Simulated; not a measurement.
# SiC: levels of theory, part 2 of 4

The task, for SiC: compare levels of theory.

DFT LDA, scalar-relativistic, plane waves, PAW, and further levels as typed in the inputs. Earlier steps stand in the parts before.

## Step 3: Relaxing cell and atoms: PBE

File input.yaml:

```yaml
crystal:
  lattice:
    - [3.076, 0.0, 0.0]
    - [-1.538, 2.663894142, 0.0]
    - [0.0, 0.0, 5.048]
  atoms:
    - { symbol: Si, position: [0.3333333333, 0.6666666667, 0.0] }
    - { symbol: Si, position: [0.6666666667, 0.3333333333, 0.5] }
    - { symbol: C, position: [0.3333333333, 0.6666666667, 0.385] }
    - { symbol: C, position: [0.6666666667, 0.3333333333, 0.885] }
scf:
  occupations: { method: fixed }
output:
  forces: true
  stress: true
  eigenvalues: true
kpoints:
  mp_grid: { grid: [14, 14, 8] }
hamiltonian:
  xc: pbe
relax:
  f_tol: 0.003
  max_steps: 80
  cell: { stress_tol: 0.03 }
```

Command:

```console
dft run input.yaml --threads 4 --pin off --max-ram 16384MiB --backend cpu --events-out ev --progress --plain --runs-dir out
```

Log:

```text
Warning: RAYON_NUM_THREADS=4 ignored (pool sized by the plan → 4); use --threads N
Engine: dft, x86_64-unknown-linux-gnu
Pseudopotentials: kind: paw
Pseudopotential: Si, paw, valence charge 4, recommended cutoff 420 eV (normal), Si.paw
Pseudopotential: C, paw, valence charge 4, recommended cutoff 420 eV (normal), C.paw
Functional definition: PBE
  parameter kappa = 0.804
  parameter beta = 0.06672455060314922
  exchange = pbe_x(kappa = kappa, mu = beta*pi^2/3)
  correlation = pbe_c(beta = beta)
Crystal: 4 atoms, lattice volume = 41.364 Å³
Basis set: ecut = 420 eV, 785 PW (Γ), exchange–correlation on 48×48×72 points (8 copies of the dense FFT grid, shifted against one another)
Bands: 12, of which v1, the nominal top of the filled ones, is band 8 counted from 1 (7 counted from 0)
Symmetry: 12 space group operations
Space group: P63mc (ITA 186), of the structure as read, at distance tolerance 3.5e-5 Å
k-points: 120 of 1568 (time reversal used)
Non-local potential: Si, projectors of the file, l = 0: 2, l = 1: 2, l = 2: 2
Non-local potential: C, projectors of the file, l = 0: 2, l = 1: 2, l = 2: 1
PAW form: soft (Blöchl's): semilocal exchange-correlation on the pseudo side does not see the compensation charge
PAW one-centre angular grid: Si, 110 points (default); XC on 64 Gauss nodes
PAW one-centre angular grid: C, 110 points (default); XC on 64 Gauss nodes
Initial density: superposition of atomic densities (neutral atoms: chi_scale 0, normalization atom), corrected by the library's trained network
Initial wavefunctions: pseudopotential atomic-orbital guess
Functional: x = pbe(κ = 0.804, μ = 0.2195149727645171), c = pbe(β = 0.06672455060314922)
SCF iter   1: F=—  HF=-1774.266112 eV  |F-HF|=—  |Δ(HF+E_count)|=         —  Δρ=2.44e-3  dr2=2.63e-3  ethr=1.77e-3  ⟨swp⟩=4.4  Hψ=8313  notcnv=0  defer=233
preconditioner: auto → none  [insulator: Δε(μ)=2.383 eV  Ē_g=11.907 eV  n_scr=2 (ndim 8)  ℏωp=23.1 eV  f_vac=0.000  ε∞_Penn≈4.8]
SCF iter   2: F=—  HF=-1774.266048 eV  |F-HF|=—  |Δ(HF+E_count)|=   6.43e-5  Δρ=8.84e-4  dr2=1.93e-4  ethr=1.64e-5  ⟨swp⟩=2.3  Hψ=3579  notcnv=0  defer=239
SCF iter   3: F=—  HF=-1774.266078 eV  |F-HF|=—  |Δ(HF+E_count)|=   3.03e-5  Δρ=3.82e-4  dr2=2.50e-5  ethr=1.20e-6  ⟨swp⟩=2.1  Hψ=2208  notcnv=0  defer=222
SCF iter   4: F=—  HF=-1774.266109 eV  |F-HF|=—  |Δ(HF+E_count)|=   3.01e-5  Δρ=6.59e-5  dr2=8.70e-7  ethr=1.56e-7  ⟨swp⟩=2.5  Hψ=2361  notcnv=0  defer=12
iter 5 did not close the SCF: its close was put off for the readings that it lacked (scf_convergence_deferred on its scf_iter line)
SCF iter   5: F=-1774.266110 eV  HF=-1774.266110 eV  |F-HF|=1.46e-8  |Δ(HF+E_count)|=   1.37e-6  Δρ=6.40e-6  dr2=7.69e-9  ethr=5.44e-9  ⟨swp⟩=2.2  Hψ=2409  notcnv=0  defer=60
SCF iter   6: F=-1774.266110 eV  HF=-1774.266110 eV  |F-HF|=1.76e-10  |Δ(HF+E_count)|=   1.65e-8  Δρ=7.93e-7  dr2=1.59e-10  ethr=4.81e-11  ⟨swp⟩=4.2  Hψ=7781  notcnv=0
SCF 1 converged in 6 iterations: F = -1774.266110 eV  dr2 = 1.59e-10
relax step   1: F+E_penalty+E_count = -1774.26610992 eV  Δ(F+E_penalty+E_count) = +0.000e0 eV  max|allowed force component| = 7.526e-1 eV/Å  Δτ_max = 0.0000 Å  P = +3.696 GPa  Ω = 41.364 Å³  (6 SCF iters, dr2 threshold 1.00e-7 eV, accepted)
Crystal: 4 atoms, lattice volume = 41.716 Å³
Initial density: handed on by an earlier stage of this run
Initial wavefunctions: those handed on with the density
iter 1 solved again at ethr=2.93e-5 eV; its pass at ethr=3.10e-3 eV (dr2=4.68e-3 eV) is discarded
SCF iter   1: F=—  HF=-1774.293062 eV  |F-HF|=—  |Δ(HF+E_count)|=         —  Δρ=3.28e-3  dr2=4.67e-3  ethr=2.93e-5  ⟨swp⟩=2.0  Hψ=8529  notcnv=0  defer=218
preconditioner: auto → none  [insulator: Δε(μ)=2.440 eV  Ē_g=11.845 eV  n_scr=2 (ndim 8)  ℏωp=23.0 eV  f_vac=0.000  ε∞_Penn≈4.8]
SCF iter   2: F=—  HF=-1774.291673 eV  |F-HF|=—  |Δ(HF+E_count)|=   1.39e-3  Δρ=1.01e-3  dr2=2.90e-4  ethr=2.92e-5  ⟨swp⟩=2.0  Hψ=2524  notcnv=0  defer=239
SCF iter   3: F=—  HF=-1774.291604 eV  |F-HF|=—  |Δ(HF+E_count)|=   6.90e-5  Δρ=4.11e-4  dr2=3.74e-5  ethr=1.81e-6  ⟨swp⟩=2.4  Hψ=2321  notcnv=0  defer=149
SCF iter   4: F=—  HF=-1774.291611 eV  |F-HF|=—  |Δ(HF+E_count)|=   7.44e-6  Δρ=1.10e-4  dr2=1.85e-6  ethr=2.34e-7  ⟨swp⟩=2.0  Hψ=2401  notcnv=0  defer=190
SCF iter   5: F=-1774.291612 eV  HF=-1774.291612 eV  |F-HF|=6.11e-9  |Δ(HF+E_count)|=   1.13e-6  Δρ=5.59e-6  dr2=5.06e-9  ethr=2.50e-9  ⟨swp⟩=6.9  Hψ=8567  notcnv=0
SCF 2 converged in 5 iterations: F = -1774.291612 eV  dr2 = 5.06e-9
relax step   2: F+E_penalty+E_count = -1774.29161208 eV  Δ(F+E_penalty+E_count) = -2.550e-2 eV  max|allowed force component| = 4.340e-1 eV/Å  Δτ_max = 0.0125 Å  P = +1.725 GPa  Ω = 41.716 Å³  energy of the carried Pulay correction = -6.294e-4 eV  (5 SCF iters, dr2 threshold 4.00e-7 eV, accepted)
Crystal: 4 atoms, lattice volume = 42.117 Å³
Basis set: ecut = 420 eV, 833 PW (Γ), exchange–correlation on 48×48×72 points (8 copies of the dense FFT grid, shifted against one another)
iter 1 solved again at ethr=7.96e-5 eV; its pass at ethr=3.10e-3 eV (dr2=1.27e-2 eV) is discarded
SCF iter   1: F=—  HF=-1774.309979 eV  |F-HF|=—  |Δ(HF+E_count)|=         —  Δρ=5.76e-3  dr2=1.28e-2  ethr=7.96e-5  ⟨swp⟩=1.1  Hψ=8938  notcnv=0  defer=188
preconditioner: auto → none  [insulator: Δε(μ)=2.327 eV  Ē_g=11.780 eV  n_scr=2 (ndim 8)  ℏωp=22.9 eV  f_vac=0.000  ε∞_Penn≈4.8]
SCF iter   2: F=—  HF=-1774.304982 eV  |F-HF|=—  |Δ(HF+E_count)|=   5.00e-3  Δρ=1.80e-3  dr2=9.05e-4  ethr=7.96e-5  ⟨swp⟩=2.4  Hψ=2482  notcnv=0  defer=239
SCF iter   3: F=—  HF=-1774.304686 eV  |F-HF|=—  |Δ(HF+E_count)|=   2.95e-4  Δρ=5.48e-4  dr2=9.07e-5  ethr=5.66e-6  ⟨swp⟩=2.2  Hψ=2499  notcnv=0  defer=239
SCF iter   4: F=—  HF=-1774.304606 eV  |F-HF|=—  |Δ(HF+E_count)|=   8.09e-5  Δρ=1.73e-4  dr2=5.27e-6  ethr=5.67e-7  ⟨swp⟩=2.0  Hψ=2280  notcnv=0  defer=3
SCF iter   5: F=-1774.304606 eV  HF=-1774.304606 eV  |F-HF|=3.11e-8  |Δ(HF+E_count)|=   6.92e-7  Δρ=1.52e-5  dr2=4.61e-8  ethr=2.50e-9  ⟨swp⟩=6.9  Hψ=8554  notcnv=0
SCF 3 converged in 5 iterations: F = -1774.304606 eV  dr2 = 4.61e-8
relax step   3: F+E_penalty+E_count = -1774.30460630 eV  Δ(F+E_penalty+E_count) = -1.299e-2 eV  max|allowed force component| = 1.263e-1 eV/Å  Δτ_max = 0.0125 Å  P = -0.596 GPa  Ω = 42.117 Å³  energy of the carried Pulay correction = -1.342e-3 eV  (5 SCF iters, dr2 threshold 4.00e-7 eV, accepted)
Crystal: 4 atoms, lattice volume = 42.005 Å³
Basis set: ecut = 420 eV, 809 PW (Γ), exchange–correlation on 48×48×72 points (8 copies of the dense FFT grid, shifted against one another)
iter 1 solved again at ethr=4.74e-6 eV; its pass at ethr=3.10e-3 eV (dr2=7.58e-4 eV) is discarded
SCF iter   1: F=—  HF=-1774.308335 eV  |F-HF|=—  |Δ(HF+E_count)|=         —  Δρ=1.63e-3  dr2=9.71e-4  ethr=4.74e-6  ⟨swp⟩=2.5  Hψ=8689  notcnv=0  defer=237
preconditioner: auto → none  [insulator: Δε(μ)=2.403 eV  Ē_g=11.813 eV  n_scr=2 (ndim 8)  ℏωp=22.9 eV  f_vac=0.000  ε∞_Penn≈4.8]
SCF iter   2: F=—  HF=-1774.307952 eV  |F-HF|=—  |Δ(HF+E_count)|=   3.83e-4  Δρ=5.42e-4  dr2=7.82e-5  ethr=4.74e-6  ⟨swp⟩=2.0  Hψ=2439  notcnv=0  defer=234
SCF iter   3: F=—  HF=-1774.307867 eV  |F-HF|=—  |Δ(HF+E_count)|=   8.48e-5  Δρ=1.57e-4  dr2=7.38e-6  ethr=4.89e-7  ⟨swp⟩=2.1  Hψ=2358  notcnv=0  defer=1
SCF iter   4: F=-1774.307865 eV  HF=-1774.307865 eV  |F-HF|=5.91e-8  |Δ(HF+E_count)|=   1.55e-6  Δρ=4.86e-5  dr2=3.53e-7  ethr=2.50e-9  ⟨swp⟩=5.3  Hψ=9138  notcnv=0
SCF 4 converged in 4 iterations: F = -1774.307865 eV  dr2 = 3.53e-7
relax step   4: F+E_penalty+E_count = -1774.30786548 eV  Δ(F+E_penalty+E_count) = -3.259e-3 eV  max|allowed force component| = 2.701e-3 eV/Å  Δτ_max = 0.0016 Å  P = -0.015 GPa  Ω = 42.005 Å³  energy of the carried Pulay correction = -1.144e-3 eV  (4 SCF iters, dr2 threshold 4.00e-7 eV, accepted)
Crystal: 4 atoms, lattice volume = 42.001 Å³
iter 1 solved again at ethr=6.74e-9 eV; its pass at ethr=3.10e-3 eV (dr2=1.08e-6 eV) is discarded
SCF iter   1: F=—  HF=-1774.307940 eV  |F-HF|=—  |Δ(HF+E_count)|=         —  Δρ=5.16e-5  dr2=1.23e-6  ethr=6.74e-9  ⟨swp⟩=2.0  Hψ=8397  notcnv=0
preconditioner: auto → none  [insulator: Δε(μ)=2.388 eV  Ē_g=11.811 eV  n_scr=2 (ndim 8)  ℏωp=22.9 eV  f_vac=0.000  ε∞_Penn≈4.8]
SCF iter   2: F=—  HF=-1774.307880 eV  |F-HF|=—  |Δ(HF+E_count)|=   6.01e-5  Δρ=2.23e-5  dr2=1.72e-7  ethr=6.74e-9  ⟨swp⟩=2.0  Hψ=2319  notcnv=0
SCF iter   3: F=-1774.307880 eV  HF=-1774.307880 eV  |F-HF|=1.15e-8  |Δ(HF+E_count)|=   1.94e-8  Δρ=8.15e-6  dr2=2.65e-8  ethr=2.60e-10  ⟨swp⟩=6.5  Hψ=7844  notcnv=0
SCF 5 converged in 3 iterations: F = -1774.307880 eV  dr2 = 2.65e-8
relax step   5: F+E_penalty+E_count = -1774.30787961 eV  Δ(F+E_penalty+E_count) = -1.413e-5 eV  max|allowed force component| = 5.549e-5 eV/Å  Δτ_max = 0.0002 Å  P = +0.004 GPa  Ω = 42.001 Å³  energy of the carried Pulay correction = -1.136e-3 eV  (3 SCF iters, dr2 threshold 4.16e-8 eV, accepted)
Initial wavefunctions: pseudopotential atomic-orbital guess (no wavefunctions were taken with the density)
iter 1 solved again at ethr=5.02e-8 eV; its pass at ethr=3.10e-3 eV (dr2=8.04e-6 eV) is discarded
SCF iter   1: F=—  HF=-1774.309182 eV  |F-HF|=—  |Δ(HF+E_count)|=         —  Δρ=7.40e-5  dr2=4.63e-7  ethr=5.02e-8  ⟨swp⟩=3.2  Hψ=12333  notcnv=0  defer=237
preconditioner: auto → none  [insulator: Δε(μ)=2.389 eV  Ē_g=11.811 eV  n_scr=2 (ndim 8)  ℏωp=22.9 eV  f_vac=0.000  ε∞_Penn≈4.8]
SCF iter   2: F=—  HF=-1774.309123 eV  |F-HF|=—  |Δ(HF+E_count)|=   5.84e-5  Δρ=3.56e-5  dr2=8.62e-8  ethr=2.89e-9  ⟨swp⟩=2.0  Hψ=2400  notcnv=0  defer=178
SCF iter   3: F=—  HF=-1774.309123 eV  |F-HF|=—  |Δ(HF+E_count)|=   1.89e-7  Δρ=1.65e-5  dr2=1.44e-8  ethr=5.39e-10  ⟨swp⟩=2.0  Hψ=2398  notcnv=0  defer=178
SCF iter   4: F=—  HF=-1774.309123 eV  |F-HF|=—  |Δ(HF+E_count)|=   5.60e-8  Δρ=7.21e-7  dr2=1.00e-10  ethr=9.03e-11  ⟨swp⟩=2.0  Hψ=2400  notcnv=0  defer=179
SCF iter   5: F=-1774.309123 eV  HF=-1774.309123 eV  |F-HF|=4.55e-12  |Δ(HF+E_count)|=  4.32e-12  Δρ=1.59e-7  dr2=2.48e-12  ethr=1.00e-12  ⟨swp⟩=8.7  Hψ=9260  notcnv=0
SCF 6 converged in 5 iterations: F = -1774.309123 eV  dr2 = 2.48e-12
relax step   6: F+E_penalty+E_count = -1774.30912334 eV  Δ(F+E_penalty+E_count) = -1.244e-3 eV  max|allowed force component| = 6.749e-5 eV/Å  Δτ_max = 0.0000 Å  P = +0.055 GPa  Ω = 42.001 Å³  stress off target by 6.04e-2 GPa  SCF on the basis re-selected at this cell (its energy is not comparable with the rows above)  (5 SCF iters)
basis re-selected at this cell: Δ(F+E_penalty+E_count) = -1.244e-3 eV, ΔP = +0.051 GPa vs the last step (what re-selecting the basis moved, of the pressure what is left beyond the Pulay correction that the steps carried, after the strain that the cell walked since its last selection, with what the two solves' SCF thresholds leave and, on support functions, any second-order correction that the steps lacked; it is no measure of the basis error at this ecutwfc). This SCF's stress stands 6.04e-2 GPa from its target on what of the cell is left free (relax.cell.stress_tol is 3.00e-2 GPa) and its largest allowed force component is 6.75e-5 eV/Å (relax.f_tol is 3.00e-3 eV/Å): not within both, so this SCF does not close the relaxation
Crystal: 4 atoms, lattice volume = 42.008 Å³
iter 1 solved again at ethr=6.24e-9 eV; its pass at ethr=3.10e-3 eV (dr2=9.99e-7 eV) is discarded
SCF iter   1: F=—  HF=-1774.309172 eV  |F-HF|=—  |Δ(HF+E_count)|=         —  Δρ=4.36e-5  dr2=9.79e-7  ethr=6.24e-9  ⟨swp⟩=1.0  Hψ=7680  notcnv=0
preconditioner: auto → none  [insulator: Δε(μ)=2.388 eV  Ē_g=11.809 eV  n_scr=2 (ndim 8)  ℏωp=22.9 eV  f_vac=0.000  ε∞_Penn≈4.8]
SCF iter   2: F=—  HF=-1774.309112 eV  |F-HF|=—  |Δ(HF+E_count)|=   6.02e-5  Δρ=1.02e-5  dr2=3.36e-8  ethr=6.12e-9  ⟨swp⟩=2.0  Hψ=2385  notcnv=0
SCF iter   3: F=-1774.309112 eV  HF=-1774.309112 eV  |F-HF|=2.78e-10  |Δ(HF+E_count)|=   8.54e-9  Δρ=3.38e-6  dr2=3.92e-9  ethr=5.69e-11  ⟨swp⟩=5.5  Hψ=7247  notcnv=0
SCF 7 converged in 3 iterations: F = -1774.309112 eV  dr2 = 3.92e-9
relax step   7: F+E_penalty+E_count = -1774.30911168 eV  Δ(F+E_penalty+E_count) = +1.166e-5 eV  max|allowed force component| = 7.936e-4 eV/Å  Δτ_max = 0.0000 Å  P = +0.017 GPa  Ω = 42.008 Å³  energy of the carried Pulay correction = -1.332e-5 eV  (3 SCF iters, dr2 threshold 9.11e-9 eV, accepted)
iter 1 solved again at ethr=6.03e-8 eV; its pass at ethr=3.10e-3 eV (dr2=9.64e-6 eV) is discarded
SCF iter   1: F=—  HF=-1774.309190 eV  |F-HF|=—  |Δ(HF+E_count)|=         —  Δρ=4.86e-6  dr2=6.68e-9  ethr=6.03e-8  ⟨swp⟩=3.1  Hψ=12293  notcnv=0  defer=237
SCF iter   2: F=—  HF=-1774.309129 eV  |F-HF|=—  |Δ(HF+E_count)|=   6.10e-5  Δρ=3.04e-6  dr2=2.35e-9  ethr=4.17e-11  ⟨swp⟩=3.4  Hψ=3162  notcnv=0  defer=178
SCF iter   3: F=—  HF=-1774.309129 eV  |F-HF|=—  |Δ(HF+E_count)|=  1.52e-11  Δρ=1.61e-6  dr2=4.45e-10  ethr=1.47e-11  ⟨swp⟩=2.0  Hψ=2386  notcnv=0  defer=178
SCF iter   4: F=—  HF=-1774.309129 eV  |F-HF|=—  |Δ(HF+E_count)|=  1.68e-10  Δρ=4.09e-7  dr2=7.65e-11  ethr=2.78e-12  ⟨swp⟩=2.6  Hψ=2512  notcnv=0  defer=178
SCF iter   5: F=-1774.309129 eV  HF=-1774.309129 eV  |F-HF|=0.00e0  |Δ(HF+E_count)|=  1.25e-11  Δρ=6.60e-8  dr2=1.65e-12  ethr=1.00e-12  ⟨swp⟩=6.7  Hψ=9859  notcnv=0
SCF 8 converged in 5 iterations: F = -1774.309129 eV  dr2 = 1.65e-12
relax step   8: F+E_penalty+E_count = -1774.30912934 eV  Δ(F+E_penalty+E_count) = -1.765e-5 eV  max|allowed force component| = 7.952e-4 eV/Å  Δτ_max = 0.0000 Å  P = +0.018 GPa  Ω = 42.008 Å³  stress off target by 1.85e-2 GPa  SCF on the basis re-selected at this cell (its energy is not comparable with the rows above)  (5 SCF iters)
basis re-selected at this cell: Δ(F+E_penalty+E_count) = -1.765e-5 eV, ΔP = +0.000 GPa vs the last step (what re-selecting the basis moved, of the pressure what is left beyond the Pulay correction that the steps carried, after the strain that the cell walked since its last selection, with what the two solves' SCF thresholds leave and, on support functions, any second-order correction that the steps lacked; it is no measure of the basis error at this ecutwfc). This SCF's stress stands 1.85e-2 GPa from its target on what of the cell is left free (relax.cell.stress_tol is 3.00e-2 GPa) and its largest allowed force component is 7.95e-4 eV/Å (relax.f_tol is 3.00e-3 eV/Å): within both
SCF converged after 5 iterations
Free energy (F): -1774.309129 eV
Harris-Foulkes:  -1774.309129 eV  (|F-HF|=0.00e0)
Internal energy: -1774.309129 eV  (E = F + TS)
E sigma→0 (E₀):  -1774.309129 eV
Fermi energy:    9.436434 eV
--- Per-component energies (eV) ---
  E_band       = 55.089254
  E_kinetic    = 269.972911
  E_local      = -212.410151  (includes V_loc(G=0)·N_el)
  E_nonlocal   = 103.280532
  E_hartree    = 65.329942
  E_xc         = -210.546586
  E_vxc        = -218.143723  (∫ρ·V_xc dr)
  E_paw        = -1224.024380  (= ΣΔE_a)
  E_vpaw       = -18.270221  (= ΣTr[D̂ρ^β])
  E_aug_tail   = 0.000025  (compensation charges beyond the density's cutoff)
  E_ewald      = -565.911423
  E_smearing   = -0.000000  (= −TS)
  E_closure    = -0.000000  (closes the sum)
  Σ components = -1774.309129   (vs F -1774.309129, Δ=0.00e0)
--- Forces (eV/Å), atoms counted from 1 ---
  atom   1  Si    -0.00000000    -0.00000000    -0.00079465
  atom   2  Si     0.00000000     0.00000000    -0.00079465
  atom   3  C      0.00000000    -0.00000000     0.00079568
  atom   4  C      0.00000000     0.00000000     0.00079568
  max |Σ_I F_I| component: 2.05e-6 eV/Å
--- Stress (GPa, compression-positive) ---
        0.017171       0.000000      -0.000000
       -0.000000       0.017171       0.000000
       -0.000000       0.000000       0.018520
  P = ⅓ Tr σ = 0.0176 GPa (0.176 kbar)
--- Band table (eV; the first three rows and the last of 120) ---
  k-point 0: bands = ["-6.0093", "-2.4997", "0.8275", "8.1281", "8.1281", "9.3271", "9.4364", "9.4364", "14.1062", "15.4665", "16.0148", "16.0148"]
  k-point 1: bands = ["-5.9338", "-2.8234", "1.2742", "8.1706", "8.1706", "8.8958", "9.3781", "9.3781", "14.1769", "15.7921", "16.0405", "16.0405"]
  k-point 2: bands = ["-5.7085", "-3.4949", "2.3104", "7.8301", "8.2943", "8.2943", "9.2158", "9.2158", "14.3872", "16.1414", "16.1414", "16.3001"]
  k-point 119: bands = ["-1.3397", "-1.3397", "1.7224", "1.7224", "4.0068", "4.0068", "7.6908", "7.6908", "14.3341", "14.3341", "15.5631", "15.5631"]
--- Relaxed structure (6 steps of the walk, 6 accepted, 2 SCFs on fresh bases) ---
  F+E_penalty+E_count = -1774.30912934 eV   max|allowed force component| = 7.952e-4 eV/Å   (the final SCF, on the basis selected at the relaxed cell)
  cell:  # Å, volume = 42.0082 Å³
    - [3.091848338110615, 0.0, -5.709937422259849e-35]
    - [-1.5459241690553076, 2.677619205452491, 1.2744870434522849e-34]
    - [-9.370534495380093e-35, 1.8741068990760187e-34, 5.07419678150518]
  atoms:
    - { symbol: Si, position: [0.33333333333333337, 0.6666666666666667, 0.0045870804584201555] }
    - { symbol: Si, position: [0.6666666666666666, 0.33333333333333337, 0.5045870804584202] }
    - { symbol: C, position: [0.33333333333333337, 0.6666666666666667, 0.3804129195415799] }
    - { symbol: C, position: [0.6666666666666666, 0.33333333333333337, 0.88041291954158] }
```

Run time: 11 s. Hardware: 4 threads of Intel Xeon Platinum 8488C (Sapphire Rapids), shared host; peak memory 0.46 GiB.

Step by step:

| step | energy from step 1 (eV/cell) | largest force component (eV/Å) | pressure (GPa) | volume (Å³) |
| --- | --- | --- | --- | --- |
| 1 | 0.0000 | 0.7526 | 3.70 | 41.36 |
| 2 | -0.0255 | 0.4340 | 1.73 | 41.72 |
| 3 | -0.0385 | 0.1263 | -0.60 | 42.12 |
| 4 | -0.0418 | 0.0027 | -0.02 | 42.00 |
| 5 | -0.0418 | 0.0001 | 0.00 | 42.00 |
| 6 | -0.0430 | 0.0001 | 0.06 | 42.00 |
| 7 | -0.0430 | 0.0008 | 0.02 | 42.01 |
| 8 | -0.0430 | 0.0008 | 0.02 | 42.01 |

Step 1 is the start. Steps 6, 8 each repeat the geometry before them on a plane-wave basis chosen anew, so the energy can jump there without any move.

|  | before | after | change |
| --- | --- | --- | --- |
| a (Å) | 3.076 | 3.092 | +0.5 % |
| b (Å) | 3.076 | 3.092 | +0.5 % |
| c (Å) | 5.048 | 5.074 | +0.5 % |
| volume (Å³/atom) | 10.34 | 10.50 | +1.6 % |
| shortest distance (Å) | 1.868 | 1.893 | +1.3 % |
| space group (0.01 Å) | P6_3mc | P6_3mc | same |

The run keeps the 12 symmetry operations of the start, so it could not have lowered the symmetry.

(Continued in part 3 of 4.)
